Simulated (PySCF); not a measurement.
# CCSD(T)/cc-pVTZ run of LiH (SMILES [LiH])

Aim: the vertical singlet–triplet gap of LiH at CCSD(T)/cc-pVTZ, from 2 runs. The job is set up through a Python script.

The results are computed with PySCF 2.14.0.

6 further runs of the same task are left out: 3 that didn't finish, 3 set aside as unsound or not needed.

**Experimental background.**

Lithium hydride, LiH, free molecule: measured properties

For the X ¹Σ⁺ ground state, reference works give an equilibrium bond length of 1.596 Å [7], with 1.59535 Å [9] and 1.60 Å [10] as further compiled values. The harmonic wavenumber ω_e is 1405.6 cm⁻¹ [7] or 1405.7 cm⁻¹ [6], and the rotational constant B_e is 7.514 cm⁻¹ [7]. Taken with the bond length, this B_e fits ⁷LiH. A rotational constant given simply as B, 7.51 cm⁻¹ [8], matches B_e and not the slightly smaller constant of the vibrational ground level.

The compiled dipole moments are 5.884 D [11], 5.88 D [10] and −5.882 D [12]. The last follows a convention in which a positive sign would put the negative charge on lithium [12], so its minus sign means Li⁺H⁻.

Three lines of the A ¹Σ⁺ – X ¹Σ⁺ system of ⁷LiH were measured by laser-induced fluorescence in a cold supersonic beam, with lithium supplied by laser ablation [5]. From v″ = 0 to v′ = 3, R(0) lies at 805798.1 GHz and R(1) at 805702.4 GHz; from v″ = 1 to v′ = 6, R(0) lies at 797837.6 GHz [5]. The wavemeter's absolute accuracy was ±0.6 GHz, and the frequencies agree with earlier tabulated ones or, for untabulated lines, with values from Dunham coefficients [5]. Each is a transition between single rovibrational levels, to be compared with a calculated level difference and not with a vertical excitation energy.

The compiled energy for dissociation into gaseous atoms is 56 kcal/mol at 0 K [3], and the bond enthalpy at 298 K is 56.91 ± 0.01 kcal/mol [1]. The zero-point energy, about 2 kcal/mol, has to be added to the 0 K value before it is compared with a calculated well depth. The standard enthalpy of formation of the gas is 139.2 kJ/mol [15], which is consistent with the 298 K bond enthalpy.

The compiled electron affinity is 0.342 ± 0.012 eV [4]. Two further compiled values belong to the deuterated molecule, LiD: a first ionization energy of 7.7 ± 0.1 eV [13], and a quadrupole coupling eqQ at the deuteron of 0.033 ± 0.001 MHz, from molecular beam resonance [14]. The isotope shift of the ionization energy is well below the quoted uncertainty.

One compiled dissociation energy, 2.43 eV, is labelled as a room-temperature value [2]. The label is doubtful, since the figure matches the 0 K energy and falls below the 298 K enthalpy.

Sources

[1] a printed reference work, on ionic radii and diatomic bond strengths tables
[2] a printed reference work, on covalent bonding in s-state diatomic molecules
[3] a printed reference work, on heats of formation and dissociation energies
[4] a printed reference work, on electron affinities of molecules and radicals
[5] "A supersonic beam of cold lithium hydride molecules" (2006, arXiv:physics/0612163)
[6] a printed reference work, on ab initio calculations of small molecule properties
[7] a printed reference work, on spectroscopic constants of diatomic molecules
[8] a printed reference work, on rotational energy levels and spectroscopy of linear molecules
[9] a printed reference work, on spectroscopic constants of diatomic molecules
[10] a printed reference work, on bond lengths and dipole moments of small molecules
[11] a printed reference work, on electric dipole moments of small molecules
[12] a printed reference work, on semiempirical orbital calculations compared with observed diatomic molecules
[13] a printed reference work, on gas-phase ionization energies and ion formation enthalpies
[14] a printed reference work, on hyperfine interactions from molecular beam resonance spectroscopy
[15] a printed reference work, on thermodynamic formation data for lead, lithium, magnesium compounds

The runs below aren't set against these values.

### Step 1. The molecule

LiH: 2 atoms, total charge 0, spin state singlet. As SMILES, `[LiH]`. Geometry: the measured bond length.

Bond lengths: Li1–H2 1.596 Å.

### Step 2. The energy at CCSD(T)/cc-pVTZ

calc.py reads:

```python
from pyscf import gto, scf, cc

mol = gto.Mole()
mol.atom = '''
Li   0.000000   0.000000   0.000000
H    0.000000   0.000000   1.595700
'''
mol.max_memory = 1860
mol.basis = 'cc-pvtz'
mol.verbose = 4
mol.build()

hf = scf.RHF(mol)
hf.conv_tol = 1e-10
hf.kernel()
if not hf.converged:
    hf = hf.newton().run(hf.mo_coeff, hf.mo_occ)

mycc = cc.CCSD(hf)
mycc.kernel()
e_t = mycc.ccsd_t()
etot = mycc.e_tot + e_t
print('E(%s) = %.9f' % ('CCSD(T)', etot))
```

Command:

```sh
$ OMP_NUM_THREADS=1 python calc.py
```

Standard output:

```text
PySCF version 2.14.0

[INPUT] num. atoms = 2
[INPUT] num. electrons = 4
[INPUT] charge = 0
[INPUT] spin (= nelec alpha-beta = 2S) = 0
[INPUT] symmetry False subgroup None
[INPUT] Mole.unit = angstrom
[INPUT] Symbol           X                Y                Z      unit          X                Y                Z       unit  Magmom
[INPUT]  1 Li     0.000000000000   0.000000000000   0.000000000000 AA    0.000000000000   0.000000000000   0.000000000000 Bohr   0.0
[INPUT]  2 H      0.000000000000   0.000000000000   1.595700000000 AA    0.000000000000   0.000000000000   3.015435976968 Bohr   0.0

nuclear repulsion = 0.99488101319797
number of shells = 15
number of NR pGTOs = 59
number of NR cGTOs = 44
basis = cc-pvtz
ecp = {}

******** <class 'pyscf.scf.hf.RHF'> ********
method = RHF
initial guess = minao
damping factor = 0
level_shift factor = 0
DIIS = <class 'pyscf.scf.diis.CDIIS'>
diis_start_cycle = 1
diis_space = 8
diis_damp = 0
SCF conv_tol = 1e-10
SCF conv_tol_grad = None
SCF max_cycles = 50
direct_scf = True
direct_scf_tol = 1e-13
Set gradient conv threshold to 1e-05
Initial guess from minao.
init E= -7.75282500715055
  HOMO = -0.300935150477717  LUMO = -0.0283870065695231  gap/eV = 7.41641
cycle= 1 E= -7.97918508320306  delta_E= -0.226  |g|= 0.117  |ddm|= 0.719
  HOMO = -0.288845669016306  LUMO = -0.00134548724604144  gap/eV = 7.82328
cycle= 2 E= -7.9860260704741  delta_E= -0.00684  |g|= 0.0215  |ddm|= 0.181
  HOMO = -0.304001938918488  LUMO = 0.000142191087030064  gap/eV = 8.27618
cycle= 3 E= -7.98654413823926  delta_E= -0.000518  |g|= 0.00609  |ddm|= 0.0464
  HOMO = -0.301816958789752  LUMO = 0.00019557304156681  gap/eV = 8.21818
cycle= 4 E= -7.98662977042973  delta_E= -8.56e-05  |g|= 0.00138  |ddm|= 0.0189
  HOMO = -0.301292594228816  LUMO = -2.25000337881198e-05  gap/eV = 8.19798
cycle= 5 E= -7.98663482507687  delta_E= -5.05e-06  |g|= 0.000138  |ddm|= 0.00558
  HOMO = -0.30127777261194  LUMO = -5.25718347912374e-05  gap/eV = 8.19676
cycle= 6 E= -7.98663485009445  delta_E= -2.5e-08  |g|= 1.27e-05  |ddm|= 0.000841
  HOMO = -0.301287217170758  LUMO = -5.58865461703917e-05  gap/eV = 8.19692
cycle= 7 E= -7.98663485030479  delta_E= -2.1e-10  |g|= 1.52e-06  |ddm|= 6.6e-05
  HOMO = -0.301286589460118  LUMO = -5.58298973212246e-05  gap/eV = 8.19691
cycle= 8 E= -7.98663485030789  delta_E= -3.11e-12  |g|= 1.44e-07  |ddm|= 1.21e-05
  HOMO = -0.30128668766879  LUMO = -5.58399560208755e-05  gap/eV = 8.19691
Extra cycle  E= -7.9866348503079  delta_E= -7.11e-15  |g|= 3.81e-08  |ddm|= 8.13e-07
converged SCF energy = -7.9866348503079

******** <class 'pyscf.cc.ccsd.CCSD'> ********
CC2 = 0
CCSD nocc = 2, nmo = 44
max_cycle = 50
direct = 0
conv_tol = 1e-07
conv_tol_normt = 1e-05
diis_space = 6
diis_start_cycle = 0
diis_start_energy_diff = 1e+09
Init t2, MP2 energy = -8.02605658906231  E_corr(MP2) -0.0394217387544094
Init E_corr(CCSD) = -0.0394217387544107
cycle = 1  E_corr(CCSD) = -0.0466637508782431  dE = -0.00724201212  norm(t1,t2) = 0.0277769
cycle = 2  E_corr(CCSD) = -0.0488420283734377  dE = -0.0021782775  norm(t1,t2) = 0.0105168
cycle = 3  E_corr(CCSD) = -0.0499415724219306  dE = -0.00109954405  norm(t1,t2) = 0.00479016
cycle = 4  E_corr(CCSD) = -0.0500124889455557  dE = -7.09165236e-05  norm(t1,t2) = 0.00194056
cycle = 5  E_corr(CCSD) = -0.0499739247435677  dE = 3.8564202e-05  norm(t1,t2) = 0.00107169
cycle = 6  E_corr(CCSD) = -0.0499821615701229  dE = -8.23682656e-06  norm(t1,t2) = 0.000236331
cycle = 7  E_corr(CCSD) = -0.0499844435103324  dE = -2.28194021e-06  norm(t1,t2) = 8.18501e-05
cycle = 8  E_corr(CCSD) = -0.0499837674992814  dE = 6.76011051e-07  norm(t1,t2) = 2.30053e-05
cycle = 9  E_corr(CCSD) = -0.0499834428905061  dE = 3.24608775e-07  norm(t1,t2) = 6.34413e-06
cycle = 10  E_corr(CCSD) = -0.0499833946042897  dE = 4.82862164e-08  norm(t1,t2) = 1.28288e-06
CCSD converged
E(CCSD) = -8.036618244912187  E_corr = -0.04998339460428974
CCSD(T) correction = -6.96250213013919e-05
E(CCSD(T)) = -8.036687870
```

Wall time 1.1 s (1 thread of Arm Neoverse V1, shared host); peak memory 0.13 GiB.

### Step 3. The triplet

run.py reads:

```python
from pyscf import gto, scf, cc

mol = gto.M(
    atom='''
Li     0.000000     0.000000     0.000000
H      0.000000     0.000000     3.015436
''',
    unit='bohr',
    spin=2,
    basis='cc-pvtz',
    max_memory=1860,
    verbose=3,
)

myscf = scf.UHF(mol)
myscf.conv_tol = 1e-10
myscf.kernel()
if not myscf.converged:
    myscf = myscf.newton().run(myscf.mo_coeff, myscf.mo_occ)

mycc = cc.CCSD(myscf)
mycc.kernel()
e_t = mycc.ccsd_t()
energy = mycc.e_tot + e_t
print('E = %.10f Eh' % energy)
```

Command:

```sh
$ OMP_NUM_THREADS=1 python run.py
```

Standard output:

```text
WARN: HOMO -0.0283870067315322 >= LUMO -0.30093514938061

converged SCF energy = -7.90255223191357  <S^2> = 2.0000126  2S+1 = 3.0000084
E(UCCSD) = -7.91799662486042  E_corr = -0.01544439294685431
UCCSD(T) correction = -2.33570881071686e-05
E = -7.9180199819 Eh
```

It took 2.1 s on 1 thread of Arm Neoverse V1, shared host; peak memory 0.28 GiB.

### Step 4. What came out

At CCSD(T)/cc-pVTZ:

```
                                                           quantity        value
                                              singlet: total energy  -8.03669 Eh
                      singlet: dipole moment (Hartree–Fock density)       5.98 D
                       singlet: HOMO energy (Hartree–Fock orbitals)     -8.20 eV
                       singlet: LUMO energy (Hartree–Fock orbitals)      0.00 eV
                     singlet: HOMO–LUMO gap (Hartree–Fock orbitals)      8.20 eV
                                        singlet: correlation energy    -50.1 mEh
                                            singlet: (T) correction    -0.07 mEh
                                             singlet: T1 diagnostic        0.007
                                              triplet: total energy  -7.91802 Eh
                      triplet: dipole moment (Hartree–Fock density)       4.53 D
triplet: HOMO energy (Hartree–Fock orbitals) (highest over α and β)     -4.75 eV
 triplet: LUMO energy (Hartree–Fock orbitals) (lowest over α and β)     -1.34 eV
                                        triplet: correlation energy    -15.5 mEh
                                            triplet: (T) correction    -0.02 mEh
                         triplet: ⟨S²⟩ of the reference determinant        2.000
                                             triplet: T1 diagnostic        0.003
                   vertical energy of the triplet above the singlet     3.229 eV
```

In words: At this shape the triplet lies 3.23 eV (74 kcal/mol) above the singlet. The triples (singlet) make up 0.1 % of the correlation energy. The triples (triplet) make up 0.2 % of the correlation energy.
